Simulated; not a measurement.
# The Y-Pt system: small convex hull

A script is to give a small convex hull; the system is the Y-Pt system.

All numbers are computed with an electronic-structure code through its Python package. Level of theory: DFT LDA, plane waves, PAW.

## Step 1: The structure

YPt2 Fd-3m: It takes space group Fd-3m (No. 227, cubic). Conventional cell: a = 7.590 Å, b = 7.590 Å, c = 7.590 Å, α = 90.00°, β = 90.00°, γ = 90.00°. Y (site symmetry -43m) is surrounded by 12 Pt at 3.15 Å and 4 Y at 3.29 Å. Pt (site symmetry -3m) has 6 Pt at 2.68 Å as nearest neighbours.

YPt3 Pm-3m: It takes space group Pm-3m (No. 221, cubic). Conventional cell: a = 4.069 Å, b = 4.069 Å, c = 4.069 Å, α = 90.00°, β = 90.00°, γ = 90.00°. Around Y (site symmetry m-3m) lie 12 Pt at 2.88 Å. Around Pt (site symmetry 4/mmm) lie 4 Y at 2.88 Å and 8 Pt at 2.88 Å.

Y P6_3/mmc: Symmetry: P6_3/mmc, No. 194, hexagonal system. The conventional cell has a = 3.647 Å, b = 3.647 Å, c = 5.731 Å, α = 90.00°, β = 90.00°, γ = 120.00°. Around Y (site symmetry -6m2) lie 12 Y at 3.56 to 3.65 Å.

Pt Fm-3m: Symmetry: Fm-3m, No. 225, cubic system. The conventional cell has a = 3.922 Å, b = 3.922 Å, c = 3.922 Å, α = 90.00°, β = 90.00°, γ = 90.00°. Pt (site symmetry m-3m) has 12 Pt at 2.77 Å as nearest neighbours.

Input file ypt2_ypt2_fd_3m.extxyz:

```xyz
6
Lattice="0.0 3.795 3.795 3.795 0.0 3.795 3.795 3.795 0.0" Properties=species:S:1:pos:R:3 pbc="T T T"
Y     0.00000000    0.00000000    0.00000000
Y     1.89750000    1.89750000    1.89750000
Pt    4.74375000    4.74375000    4.74375000
Pt    4.74375000    2.84625000    2.84625000
Pt    2.84625000    2.84625000    4.74375000
Pt    2.84625000    4.74375000    2.84625000
```

ypt2_ypt3_pm_3m.xyz, read by the script:

```xyz
4
Lattice="4.069 0.0 0.0 0.0 4.069 0.0 0.0 0.0 4.069" Properties=species:S:1:pos:R:3 pbc="T T T"
Y     0.00000000    0.00000000    0.00000000
Pt    0.00000000    2.03450000    2.03450000
Pt    2.03450000    0.00000000    2.03450000
Pt    2.03450000    2.03450000    0.00000000
```

The script reads ypt2_y.xyz:

```xyz
2
Lattice="3.6474 0.0 0.0 -1.8237 3.15874106 0.0 0.0 0.0 5.7306" Properties=species:S:1:pos:R:3 pbc="T T T"
Y    -0.00000000    2.10582737    1.43265000
Y     1.82370000    1.05291369    4.29795000
```

Input file ypt2_pt.xyz:

```xyz
1
Lattice="0.0 1.9609 1.9609 1.9609 0.0 1.9609 1.9609 1.9609 0.0" Properties=species:S:1:pos:R:3 pbc="T T T"
Pt    0.00000000    0.00000000    0.00000000
```

## Step 2: The code

The input, run_hull.py:

```python
# -*- coding: utf-8 -*-
from collections import Counter
import warnings

import dft
import matplotlib.pyplot as plt
import numpy as np

CUTOFF_EV = 460
KSPACING = 0.27
FILLING = 'cold'
SIGMA = 0.1


def solve(name, crystal):
    calc = crystal.calculation()
    calc = calc.functional(dft.Functional.LDA)
    calc = calc.basis(CUTOFF_EV)
    calc = calc.kpoints(spacing=KSPACING)
    calc = calc.occupations(FILLING, width=SIGMA)
    calc = calc.relax(force_tolerance=0.01, max_steps=60, cell=True)
    return calc.run(threads=1)


def counts(outcome):
    return Counter(site.symbol for site in outcome.lattice.sites)

def formation_energy(outcome, mu):
    n = counts(outcome)
    return (outcome.report['energy_sigma0_ev'] - sum(k * mu[element] for element, k in n.items())) / sum(n.values())


def main():
    warnings.simplefilter('ignore', dft.DeckWarning)

    phases = {}
    ypt2_fd_3m = dft.Crystal.from_extxyz('ypt2_ypt2_fd_3m.extxyz')
    phases['YPt2 Fd-3m'] = ypt2_fd_3m
    ypt3_pm_3m = dft.Crystal.from_extxyz('ypt2_ypt3_pm_3m.xyz')
    phases['YPt3 Pm-3m'] = ypt3_pm_3m
    y = dft.Crystal.from_extxyz('ypt2_y.xyz')
    phases['Y'] = y
    pt = dft.Crystal.from_extxyz('ypt2_pt.xyz')
    phases['Pt'] = pt

    done = {}
    for name, crystal in phases.items():
        done[name] = solve(name, crystal)
        print(f'{name}: {done[name].report["energy_sigma0_ev"]:.4f} eV, {len(done[name].lattice.sites)} atoms')

    references = {'Y': 'Y', 'Pt': 'Pt'}
    mu = {element: done[name].report['energy_sigma0_ev'] / len(done[name].lattice.sites) for element, name in references.items()}
    points = sorted((counts(o)['Pt'] / len(o.lattice.sites), formation_energy(o, mu), name) for name, o in done.items())

    hull = []
    for x, e, _ in points:
        while len(hull) > 1 and (hull[-1][0] - hull[-2][0]) * (e - hull[-2][1]) - (hull[-1][1] - hull[-2][1]) * (x - hull[-2][0]) <= 0:
            hull.pop()
        hull.append((x, e))
    rows = [(name, x, e, e - np.interp(x, *zip(*hull))) for x, e, name in points]
    print('     phase       x(Pt)  E_form (eV/atom)  above hull (eV/atom)')
    for row in rows:
        print(f'{str(row[0]):>10}  {row[1]:10.3f}  {row[2]:16.4f}  {row[3]:20.4f}')
    print('on the hull of these phases:', ', '.join(row[0] for row in rows if row[3] < 1e-6))
    stable = [row for row in rows if row[3] < 1e-6]
    plt.figure(figsize=(4.5, 3.2))
    plt.plot([row[1] for row in stable], [row[2] for row in stable], 'k-o')
    plt.plot([row[1] for row in rows], [row[2] for row in rows], 'r.')
    plt.xlabel('fraction of Pt')
    plt.ylabel('formation energy (eV/atom)')
    plt.tight_layout()
    plt.savefig('hull.png', dpi=100)


if __name__ == '__main__':
    main()
```

## Step 3: The input behind the calls

The engine receives this input (first run):

```yaml
crystal:
  lattice:
    - [0.0, 3.795, 3.795]
    - [3.795, 0.0, 3.795]
    - [3.795, 3.795, 0.0]
  atoms:
    - { symbol: "Y", position: [0.0, 0.0, 0.0] }
    - { symbol: "Y", position: [0.25, 0.25, 0.25] }
    - { symbol: Pt, position: [0.6250000000000001, 0.6250000000000001, 0.6250000000000001] }
    - { symbol: Pt, position: [0.12499999999999994, 0.6250000000000001, 0.6250000000000001] }
    - { symbol: Pt, position: [0.6250000000000001, 0.6250000000000001, 0.12499999999999994] }
    - { symbol: Pt, position: [0.6250000000000001, 0.12499999999999994, 0.6250000000000001] }
basis:
  ecutwfc: 460.0
kpoints:
  mp_grid:
    kspacing: 0.27
hamiltonian:
  xc: lda
scf:
  occupations:
    method: cold
    width: 0.1
relax:
  f_tol: 0.01
  max_steps: 60
  cell: {}
```

## Step 4: Running it

Run with:

```bash
> python run_hull.py
```

**Question.** What results will this script give? Wanted: on the hull of these phases; energy of YPt2; energy of YPt3.

**Answer**, as computed:

```
                                quantity                          value
             on the hull of these phases  Y, YPt2 Fd-3m, YPt3 Pm-3m, Pt
                           runs compared                              4
energy of YPt2 (run 1) from the elements                 -1134 meV/atom
energy of YPt3 (run 2) from the elements                 -1027 meV/atom
```

Among these few phases the hull runs through Y, YPt2 Fd-3m, YPt3 Pm-3m, Pt; other phases, not tried, may lie lower. YPt2 lies 1134 meV/atom below its elements, the most of the cells tried. In run 2, the volume shrank by 2.7 % over 2 moves, and the space group stayed Pm-3m. Against the measured lattice constant a of Y, 3.65 Å (a printed reference work, data compilation), the calculated 3.522 Å is off by -3.5 %. Measured lattice constant c of Y: 5.73 Å (a printed reference work, data compilation). This calculation gives 5.551 Å (-3.1 %). That is the cell relaxed with LDA, without thermal expansion or zero-point motion. In run 3, the volume shrank by 9.7 % over 3 moves, and the space group stayed P6_3/mmc. What to keep in mind:
- The run is spin-unpolarised.
- For the metals among these cells the mesh is coarse, so their volumes and pressures are rough.
- Spin-orbit coupling, which matters for elements this heavy, is left out.
- Differences under about 40 meV an atom lie within the error of mesh and functional, so such verdicts may flip; only the cells listed enter the hull.

**Sources of the measured values.**

The stable form of yttrium under ordinary conditions is the hcp α phase. Its hexagonal cell is given in a reference work as a = 3.65 Å and c = 5.73 Å [3]. A measurement on yttrium foil by EXAFS at the Y K-edge gives a first-shell Y–Y distance of 3.61 ± 0.01 Å, fitted as one shell of 12 neighbours [7]. In the hcp cell these are six neighbours at the distance a and six slightly closer ones, so the fitted distance is an average over the two sets and agrees with the cell.

The energy needed to separate the crystal into atoms comes from reference works. One gives 100.49 kcal/mol at 0 K and 100.7 kcal/mol at 298.15 K [2]; the difference of about 0.2 kcal/mol reflects the larger heat content of the gas. The formation enthalpy of the atomic gas is also given as 421.3 kJ/mol [1], which matches the room-temperature value. Cohesive energies are listed as 4.37 eV/atom at 0 K, relative to neutral ground-state atoms [5], and as 100.8 kcal/mol [6]; these are the same value in different units. A static calculation leaves out the zero-point motion of the crystal, and its cohesive energy should therefore be compared with the 0 K value raised by roughly 0.02 eV/atom.

The standard entropy at 298 K is 44.4 J/(mol K) [4]. The transition from the α phase to the bcc β phase, which takes place on heating shortly below the melting point, has a compiled enthalpy of 4.99 kJ/mol [4], also given as 5.0 kJ/mol [11].

The compiled densities are 4.47 g/cm³ [10], 4.457 g/cm³ [8] and 4.478 g/cm³ [9]. The first is the usual value and agrees with the cell above; the other two are slightly off, one low and one high.

Sources

[1] a printed reference work, on standard thermodynamic data of minerals and elements
[2] a printed reference work, on thermochemical properties of yttrium and zinc compounds
[3] a printed reference work, on periodic table of element crystal structure data
[4] a printed reference work, on thermodynamic properties of rare-earth metals
[5] a printed reference work, on covalent crystals and cohesive energies of elements
[6] a printed reference work, on crystal bonding, cohesive energies and elasticity of elements
[7] "Local Environment of Sc and Y Dopant Ions in Aluminum Nitride Thin Films" (2024, doi:10.1021/acsaelm.3c01390)
[8] a printed reference work, on nodularising agents and rare earths for cast iron
[9] a printed reference work, on physical and magnetic constants of rare-earth metals
[10] a printed reference work, on physical constants of elements and simple compounds
[11] a printed reference work, on enthalpies of polymorphic transitions in elements and compounds

A printed reference work, data compilation reports, for a bulk crystal of Y: lattice constant a 3.65 Å; lattice constant c 5.73 Å.

Cost: 5 timed runs behind this needed 2.6 to 40 s of wall time each (median 11 s), on one thread of Arm Neoverse V2. The hosts were shared with other jobs. The program was a development build.
